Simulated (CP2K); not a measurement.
# CH3 (methyl radical) at UPBE0/cc-pVTZ

Aim: the energy change on altering one bond length of CH3 (methyl radical) at UPBE0/cc-pVTZ, from 2 runs. 

Program for the calculation: CP2K 2026.2.

1 further run of the same task is left out (set aside as unsound or not needed).

**Experimental background.**

The values concern the free radical, except for two hyperfine splittings taken in condensed surroundings.

The adiabatic ionisation energy from ZEKE photoelectron spectroscopy of the gas-phase radical is 9.8380 ± 0.0004 eV, as compiled in [4]. Other reference works give 9.843 eV [5] and 9.84 eV [6] for the first ionisation energy.

The compiled electron affinity is 0.08 ± 0.03 eV [1]. Photoelectron imaging at 3.5 eV of a fragment from photodissociated pyruvate anions gave an adiabatic value of about 0.1 eV; the fragment was identified as CH₃⁻ with the help of a molecular dynamics simulation [2]. This is a consistency check rather than a finer measurement.

The compiled enthalpy of formation at 298 K is 145.7 kJ/mol [7] or 146.7 kJ/mol [8], and a standard value of 145.7 kJ/mol also appears in [9]. At 0 K it is 150.0 kJ/mol [8], the more direct counterpart of a calculation without thermal terms. At 298.16 K the gas has a compiled heat capacity Cp of 9.25 cal/(mol K) and an entropy of 46.38 cal/(mol K) [3].

The compiled H₂C–H dissociation energy is 462 kJ/mol [5], which matches a bond enthalpy near 298 K. A static well depth lies higher by roughly 30 kJ/mol, mainly because the radical loses zero-point energy when the bond breaks.

The radical is planar, with H–C–H angles of 120° [11]. Compiled C–H lengths are 1.074 Å [5], 1.079 Å [11] and 1.091 Å [10]. The last is unusually long against the accepted length of about 1.08 Å, and the other two are not a test at the level of a few thousandths of an ångström.

The isotropic ¹³C coupling, measured by EPR in liquid solution, is 3.85 mT as compiled in [13]. Out-of-plane vibration mixes carbon s character into the singly occupied orbital, so a calculation at the fixed planar geometry should fall below this value.

For CD₃, made by 248 nm photolysis of CD₃CN in a frozen ionic liquid at 50 K, the line separation is 3.3 G, against a quoted literature value of 3.4 G; the lines overlap the signal of another radical [12]. A calculated proton coupling must be divided by about 6.5 before its magnitude is compared.

Sources

[1] a printed reference work, on electron affinities of molecules and radicals
[2] "Photochemistry of the pyruvate anion produces CO2, CO, CH3–, CH3, and a low energy electron" (2022, doi:10.1038/s41467-022-28582-4)
[3] a printed reference work, on ab initio thermochemistry of hydrogen abstraction reactions
[4] a printed reference work, on photoelectron spectroscopy and thermochemistry of reactive organic molecules
[5] a printed reference work, on structure and properties of AH3 type molecules
[6] a printed reference work, on gas-phase proton affinities and ionisation energies
[7] a printed reference work, on hydrocarbon photochemistry in outer planet atmospheres
[8] a printed reference work, on gas-phase enthalpies of formation of atmospheric species
[9] a printed reference work, on standard thermodynamic properties of chemical substances
[10] a printed reference work, on fitting interatomic potentials for hydrocarbons
[11] a printed reference work, on INDO calculated versus experimental small molecule geometries
[12] "EPR Study of Radicals in Irradiated Ionic Liquids and Implications for the Radiation Stability of Ionic Liquid-Based Extraction Systems" (2007, arXiv:physics/0703027)
[13] a printed reference work, on EPR hyperfine couplings of sigma-type organic radicals

The runs below aren't set against these values.

### 1 Starting point

CH3: 4 atoms, total charge 0, spin state doublet. As SMILES, `[CH3]`. Geometry: relaxed at PBE0-D4/def2-TZVP.

Bond lengths: C1–H2 1.080 Å, C1–H3 1.080 Å, C1–H4 1.080 Å. Angles: H2–C1–H3 120.0°, H2–C1–H4 120.0°, H3–C1–H4 120.0°.

### 2 The energy at UPBE0/cc-pVTZ

File run.inp:

```
&GLOBAL
  PROJECT_NAME run
  RUN_TYPE ENERGY
  PRINT_LEVEL MEDIUM
&END
&FORCE_EVAL
  METHOD Quickstep
  &DFT
    BASIS_SET_FILE_NAME ./cc_pvtz.basis
    POTENTIAL_FILE_NAME POTENTIAL
    CHARGE 0
    MULTIPLICITY 2
    SPIN_POLARIZED T
    # Quickstep
    &QS
      METHOD GAPW
      EPS_DEFAULT 1.0E-10
    &END
    # plane-wave cutoff in Ry
    &MGRID
      CUTOFF 280
      REL_CUTOFF 50
      NGRIDS 4
    &END
    # no periodic images
    &POISSON
      PERIODIC NONE
      POISSON_SOLVER MULTIPOLE
    &END
    # self-consistent field
    &SCF
      SCF_GUESS ATOMIC
      EPS_SCF 1.0E-06
      MAX_SCF 30
      &OT ON
        MINIMIZER DIIS
        PRECONDITIONER FULL_SINGLE_INVERSE
      &END
      &OUTER_SCF
        EPS_SCF 1.0E-06
        MAX_SCF 10
      &END
    &END
    # exchange and correlation
    &XC
      &XC_FUNCTIONAL
        &HYB_GGA_XC_PBEH
        &END
      &END
      &HF
        FRACTION 0.25
        &SCREENING
          EPS_SCHWARZ 1.0E-10
          SCREEN_ON_INITIAL_P F
        &END
        &INTERACTION_POTENTIAL
          POTENTIAL_TYPE COULOMB
        &END
        &MEMORY
          MAX_MEMORY 1050
        &END
      &END
    &END
    # extra output
    &PRINT
      &MOMENTS
        PERIODIC F
        REFERENCE COM
        MAX_MOMENT 1
      &END
      &MO_CUBES
        NLUMO 3
        NHOMO -1
        WRITE_CUBE F
      &END
      &LOWDIN ON
      &END
      &HIRSHFELD OFF
      &END
    &END
  &END
  &SUBSYS
    &CELL
      ABC [angstrom] 8.7 8.6 8.2
      PERIODIC NONE
    &END
    &COORD
      C      4.395600     4.216200     4.105750
      H      4.486800     5.118100     4.692950
      H      3.512400     4.048600     3.507050
      H      5.187600     3.481900     4.117150
    &END
    &KIND C
      BASIS_SET cc-pVTZ
      POTENTIAL ALL
      LEBEDEV_GRID 194
      RADIAL_GRID 100
    &END
    &KIND H
      BASIS_SET cc-pVTZ
      POTENTIAL ALL
      LEBEDEV_GRID 194
      RADIAL_GRID 100
    &END
  &END
&END
```

The run is started by

```sh
$ OMP_NUM_THREADS=1 cp2k.psmp run.inp > run.out
```

What it wrote, shortened:

```text
CP2K| version string:                                       CP2K version 2026.2
[...]
 GLOBAL| Method name                                                        CP2K
[...]
 GLOBAL| Run type                                                         ENERGY
[...]
 DFT| Spin unrestricted (spin-polarized) Kohn-Sham calculation               UKS
 DFT| Multiplicity                                                             2
[...]
 DFT| Charge                                                                   0
[...]
 FUNCTIONAL| HYB_GGA_XC_PBEH:
[...]
 QS| Method:                                                                GAPW
[...]
 QS| Density cutoff [a.u.]:                                                140.0
[...]
 QS| Relative density cutoff [a.u.]:                                        25.0
[...]
                             - Atoms:                                          4
[...]
                             - Spherical basis functions:                     72
[...]
 Number of electrons:                                                          5
[...]
     1 OT DIIS     0.80E-01    2.9     0.30569740       -38.8307611093 -3.88E+01
[...]
     3 OT DIIS     0.80E-01    1.2     0.00000073       -39.7986807878 -2.05E-11
  *** SCF run converged in     3 steps ***
[...]
  Overlap energy of the core charge distribution:               0.00000339921632
  Self energy of the core charge distribution:                -33.34416849565939
  Core Hamiltonian energy:                                     -5.85215075578580
  Hartree energy:                                              13.64982194004739
  Exchange-correlation energy:                                 -2.28731704804792
  Hartree-Fock Exchange energy:                                -1.55354728780742
[...]
                     Mulliken Population Analysis
 #  Atom  Element  Kind  Atomic population (alpha,beta) Net charge  Spin moment
       1     C        1         3.735705     2.639053    -0.374758     1.096651
       2     H        2         0.421396     0.453598     0.125005    -0.032202
       3     H        2         0.421407     0.453626     0.124967    -0.032219
       4     H        2         0.421492     0.453722     0.124785    -0.032230
 # Total charge and spin        5.000000     4.000000     0.000000     1.000000
[...]
  Dipole moment [Debye]
    X= -0.1555024E-03 Y=  0.3586722E-03 Z= -0.7896935E-04  Total=      0.0003988
[...]
 HOMO - LUMO gap [eV] :   10.084140
 ENERGY| Total FORCE_EVAL ( QS ) energy [hartree]            -39.798680787769847
[...]
```

Run time: 78 s. Hardware: 1 thread of Arm Neoverse V2, shared host; peak memory 0.53 GiB.

### 3 The distorted shape

File mol.inp:

```
&global
  project_name mol
  run_type ENERGY
  print_level MEDIUM
&end global

&force_eval
  method QS
  &dft
    basis_set_file_name ./cc_pvtz.basis
    potential_file_name POTENTIAL
    charge 0
    multiplicity 2
    lsd T
    &qs
      method GAPW
      eps_default 1.0E-10
    &end qs
    &mgrid
      cutoff 280
      rel_cutoff 50
      ngrids 4
    &end mgrid
    &poisson
      periodic NONE
      poisson_solver MULTIPOLE
    &end poisson
    &scf
      scf_guess ATOMIC
      eps_scf 1.0E-06
      max_scf 30
      &ot ON
        minimizer DIIS
        preconditioner FULL_SINGLE_INVERSE
      &end ot
      &outer_scf
        eps_scf 1.0E-06
        max_scf 8
      &end outer_scf
    &end scf
    &xc
      &xc_functional
        &hyb_gga_xc_pbeh
        &end hyb_gga_xc_pbeh
      &end xc_functional
      &hf
        fraction 0.25
        &screening
          eps_schwarz 1.0E-10
          screen_on_initial_p F
        &end screening
        &interaction_potential
          potential_type COULOMB
        &end interaction_potential
        &memory
          max_memory 1050
        &end memory
      &end hf
    &end xc
    &print
      &moments
        periodic F
        reference COM
        max_moment 1
      &end moments
      &mo_cubes
        nlumo 5
        nhomo -1
        write_cube F
      &end mo_cubes
      &lowdin ON
      &end lowdin
      &hirshfeld OFF
      &end hirshfeld
    &end print
  &end dft
  &subsys
    &cell
      abc [angstrom] 9.4 8.6 8.7
      periodic NONE
    &end cell
    &coord
      C      0.706523     0.134073     0.478935
      H      0.797723     1.035973     1.066135
      H     -0.883200    -0.167600    -0.598700
      H      1.498523    -0.600227     0.490335
    &end coord
    &topology
      &center_coordinates
      &end center_coordinates
    &end topology
    &kind C
      basis_set cc-pVTZ
      potential ALL
      lebedev_grid 194
      radial_grid 100
    &end kind
    &kind H
      basis_set cc-pVTZ
      potential ALL
      lebedev_grid 194
      radial_grid 100
    &end kind
  &end subsys
&end force_eval
```

The run is started by

```sh
$ OMP_NUM_THREADS=1 cp2k.psmp mol.inp > mol.out
```

What it wrote, shortened:

```text
CP2K| version string:                                       CP2K version 2026.2
[...]
 GLOBAL| Method name                                                        CP2K
[...]
 GLOBAL| Run type                                                         ENERGY
[...]
 DFT| Spin unrestricted (spin-polarized) Kohn-Sham calculation               UKS
 DFT| Multiplicity                                                             2
[...]
 DFT| Charge                                                                   0
[...]
 FUNCTIONAL| HYB_GGA_XC_PBEH:
[...]
 QS| Method:                                                                GAPW
[...]
 QS| Density cutoff [a.u.]:                                                140.0
[...]
 QS| Relative density cutoff [a.u.]:                                        25.0
[...]
                             - Atoms:                                          4
[...]
                             - Spherical basis functions:                     72
[...]
 Number of electrons:                                                          5
[...]
     1 OT DIIS     0.80E-01    2.9     0.25980945       -38.8617728688 -3.89E+01
[...]
    18 OT DIIS     0.80E-01    1.2     0.00000066       -39.6616332464 -6.86E-11
  *** SCF run converged in    18 steps ***
[...]
  Overlap energy of the core charge distribution:               0.00000226619823
  Self energy of the core charge distribution:                -33.34416849565939
  Core Hamiltonian energy:                                     -6.17730348022484
  Hartree energy:                                              13.97558008492525
  Exchange-correlation energy:                                 -2.16925692699471
  Hartree-Fock Exchange energy:                                -1.51228020648420
[...]
                     Mulliken Population Analysis
 #  Atom  Element  Kind  Atomic population (alpha,beta) Net charge  Spin moment
       1     C        1         3.914611     2.408341    -0.322951     1.506270
       2     H        2         0.418133     0.437564     0.144303    -0.019431
       3     H        2         0.248952     0.716351     0.034697    -0.467399
       4     H        2         0.418304     0.437744     0.143952    -0.019440
 # Total charge and spin        5.000000     4.000000    -0.000000     1.000000
[...]
 HOMO - LUMO gap [eV] :    7.225821
 ENERGY| Total FORCE_EVAL ( QS ) energy [hartree]            -39.661633246361291
[...]
```

Wall time 2.2 min (1 thread of Arm Neoverse V2, shared host); peak memory 0.55 GiB.

### 4 Results

At UPBE0/cc-pVTZ:

| quantity | value |
| --- | --- |
| first shape: total energy | -39.79868 Eh |
| first shape: dipole moment | 0.00 D |
| first shape: HOMO energy (highest over α and β) | -6.77 eV |
| first shape: LUMO energy (lowest over α and β) | -1.40 eV |
| first shape: ⟨S²⟩ | 0.755 |
| distorted shape: total energy | -39.66163 Eh |
| distorted shape: dipole moment | 0.51 D |
| distorted shape: HOMO energy (highest over α and β) | -7.13 eV |
| distorted shape: LUMO energy (lowest over α and β) | -1.78 eV |
| distorted shape: ⟨S²⟩ | 0.946 |
| energy change with the C1–H3 bond stretched from 1.080 to 1.944 Å | 3.729 eV |

In words: With the C1–H3 bond stretched from 1.080 to 1.944 Å the energy rises by 3.73 eV (86 kcal/mol). ⟨S²⟩ (distorted shape) is 0.95 where a pure doublet has 0.75: the reference is spin-contaminated.
